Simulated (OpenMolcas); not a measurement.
# Br2 (bromine): HF/ANO-R3 (DKH8, RICD fitting)

Aim: the vertical singlet–triplet gap of Br2 (bromine) at HF/ANO-R3 (DKH8, RICD fitting), from 2 runs. 

The results are computed with OpenMolcas 26.06.

**Experimental background.**

Measured properties of the free Br₂ molecule

All values concern gaseous Br₂, and all except those from [15] are compiled in reference works. The equilibrium bond length of the ground state, from molecular spectroscopy, is 228.10 pm [2]. The rotational constants are Bₑ = 0.082107 cm⁻¹ and B₀ = 0.081948 cm⁻¹ [6]. For ⁷⁹Br₂ the harmonic wavenumber ωₑ is 325.321 cm⁻¹ from molecular spectroscopy [2] and 325.26 ± 0.1 cm⁻¹ from resonance Raman scattering of the gas [7]. Another compiled harmonic value is 323.2 cm⁻¹ [8]. The isotopologue matters at this level, since ωₑ of ⁷⁹Br⁸¹Br lies about 2 cm⁻¹ below that of ⁷⁹Br₂.

The spectroscopic dissociation energy D₀ is 1.9707 eV [2]. Spin-orbit coupling stabilises the separated atoms more than the molecule and lowers this energy by roughly 0.3 eV, which is decisive for a calculation that omits it; zero-point motion takes off a further 0.02 eV. At 298 K the bond dissociation energy is given as 46.1 kcal/mol [1] and 193 kJ/mol [3], which agree after conversion.

The formation enthalpy of the gas is 30.91 kJ/mol at 298 K, relative to liquid bromine [4], and 10.922 ± 0.03 kcal/mol at 0 K [5], where the stable element is solid. Both therefore include the cohesion of a condensed phase.

The first ionisation potential is 10.52 eV [12], and the average dipole polarizability is 7.02 × 10⁻²⁴ cm³ [11].

Two Rydberg states were reached from the ground state by (2+1) REMPI in a supersonic jet in helium, at a rotational temperature of about 25 K. The v = 1 level of [²Π₁/₂]c 5d; 0g⁺ was excited at a two-photon energy of about 81405 cm⁻¹ [15]. For the v = 2 level of [²Π₃/₂]c 6d; 0g⁺ the one-photon energy was 40666.5 cm⁻¹ [15], and the transition takes two such photons. These are energies of single vibronic levels, not vertical excitation energies.

Two other bond lengths are 2.284 Å [10] and an average length of 2.286 Å [9]; the equilibrium length above is the one to compare with a calculated energy minimum.

The electron affinity is less certain. It is given as 2.6 eV [14] and 2.53 eV [13], the latter an older value that later measurements place slightly lower.

An absorption maximum of 483 nm is given for ⁷⁹Br₂ [7]. It belongs to the ³Π(0u⁺) component and is not the maximum of the visible band as a whole, which lies near 415 nm.

Sources

[1] a printed reference work, on bond dissociation energies of gaseous molecules
[2] a printed reference work, on vibration-rotation spectra and constants of diatomic molecules
[3] a printed reference work, on chemical bond energies of small molecules
[4] a printed reference work, on standard thermodynamic data and third law
[5] a printed reference work, on enthalpies of formation of small gas molecules
[6] a printed reference work, on rotational constants and moments of inertia of molecules
[7] a printed reference work, on resonance Raman spectroscopy of diatomic species
[8] a printed reference work, on vibrational spectra and constants of diatomic molecules
[9] a printed reference work, on bond lengths and bond energies of small molecules
[10] a printed reference work, on preparation and properties of halogen fluorides
[11] a printed reference work, on average electric dipole polarizabilities of molecules
[12] a printed reference work, on ionic radii, ionisation potentials and electron affinities
[13] a printed reference work, on electron affinities and ionization energies of molecules
[14] a printed reference work, on molecular dipole moments, polarizabilities and electron affinities
[15] "Predissociation Dynamics of Br2 in the [2Π1/2]c5d; 0g+ and [2Π3/2]c6d; 0g+ Rydberg States by Velocity Map Imaging Study" (2022, doi:10.1021/acsomega.2c02921)

This is context; the session makes no direct comparison.

## 1. The structure to begin with

The species is Br2 (2 atoms), meant as a singlet with charge 0. As SMILES, `BrBr`. Geometry: relaxed at GFN2-xTB.

Bond lengths: Br1–Br2 2.282 Å.

## 2. The energy at HF/ANO-R3 (DKH8, RICD fitting)

Input file job.inp:

```
&GATEWAY
Coord
2
bohr
Br     1.83893029    -0.61499247     0.94219855
Br    -1.83893029     0.61499247    -0.94219855
Basis = ANO-R3
Group = NoSym
RICD
&SEWARD
Relativistic = R08O02
Expert
&SCF
PrOrbitals = 0
```

Started as:

```sh
export MOLCAS_MEM=1860
pymolcas job.inp > job.log
```

Standard output:

```text
--- Start Module: gateway ---
[...]
--- Stop Module: gateway /rc=_RC_ALL_IS_WELL_ ---
[...]
--- Start Module: seward ---
[...]
 ###    WARNING:  EXPERT option is ON!                                       ###
 ###############################################################################
               SEWARD will generate:
[...]
      Basis functions          192
[...]
--- Stop Module: seward /rc=_RC_ALL_IS_WELL_ ---
[...]
--- Start Module: scf ---
[...]
       Convergence after   9 Iterations
[...]
::    Total SCF energy                              -5208.8257985410
[...]
      Total spin, S                                     0.0000000000
[...]
      Total electronic charge=   70.000000
      Total            charge=   -0.000000
[...]
      Dipole Moment (debye):
      Origin of the operator (angstrom)=   -0.0000    0.0000   -0.0000
                   X=  2.4304E-11               Y=  1.0190E-09               Z= -1.7288E-10           Total=  1.0338E-09
      Quadrupole Moment (debye*angstrom):
[...]
--- Stop Module: scf /rc=_RC_ALL_IS_WELL_ ---
[...]
```

Wall time 73 s (1 thread of Arm Neoverse V1, shared host); peak memory 0.46 GiB.

## 3. The triplet

Input file job.input:

```
* Br2 Hartree-Fock

&gateway
  coord
  2
  bohr
  Br     1.83893029    -0.61499247     0.94219855
  Br    -1.83893029     0.61499247    -0.94219855
  basis=ANO-R3
  group=NoSym
  ricd

&seward
  relativistic=R08O02
  expert

&scf
  uhf
  spin=3
  prorbitals=0
```

Started as:

```sh
export MOLCAS_MEM=1860
pymolcas job.input > job.log
```

Standard output:

```text
--- Start Module: gateway ---
[...]
--- Stop Module: gateway /rc=_RC_ALL_IS_WELL_ ---
[...]
--- Start Module: seward ---
[...]
 ###    WARNING:  EXPERT option is ON!                                       ###
 ###############################################################################
               SEWARD will generate:
[...]
      Basis functions          192
[...]
--- Stop Module: seward /rc=_RC_ALL_IS_WELL_ ---
[...]
--- Start Module: scf ---
[...]
       Convergence after  19 Iterations
[...]
::    Total SCF energy                              -5208.7400290668
[...]
      Total spin, S                                     1.0099432491
[...]
      Total electronic charge=   70.000000
      Total            charge=   -0.000000
[...]
      Dipole Moment (debye):
      Origin of the operator (angstrom)=   -0.0000    0.0000   -0.0000
                   X= -4.1275E-10               Y=  2.6859E-10               Z=  5.6413E-11           Total=  4.9567E-10
      Quadrupole Moment (debye*angstrom):
[...]
--- Stop Module: scf /rc=_RC_ALL_IS_WELL_ ---
[...]
```

It took 2.3 min on 1 thread of Arm Neoverse V1, shared host; peak memory 0.46 GiB.

## 4. Results

At HF/ANO-R3 (DKH8, RICD fitting):

| quantity | value |
| --- | --- |
| singlet: total energy | -5208.82580 Eh |
| singlet: dipole moment | 0.00 D |
| singlet: HOMO energy | -11.02 eV |
| singlet: LUMO energy | 0.11 eV |
| singlet: HOMO–LUMO gap | 11.13 eV |
| triplet: total energy | -5208.74003 Eh |
| triplet: dipole moment | 0.00 D |
| triplet: HOMO energy (highest over α and β) | -8.79 eV |
| triplet: LUMO energy (lowest over α and β) | -2.24 eV |
| triplet: ⟨S²⟩ | 2.030 |
| vertical energy of the triplet above the singlet | 2.334 eV |

What this shows: At this shape the triplet lies 2.33 eV (54 kcal/mol) above the singlet.
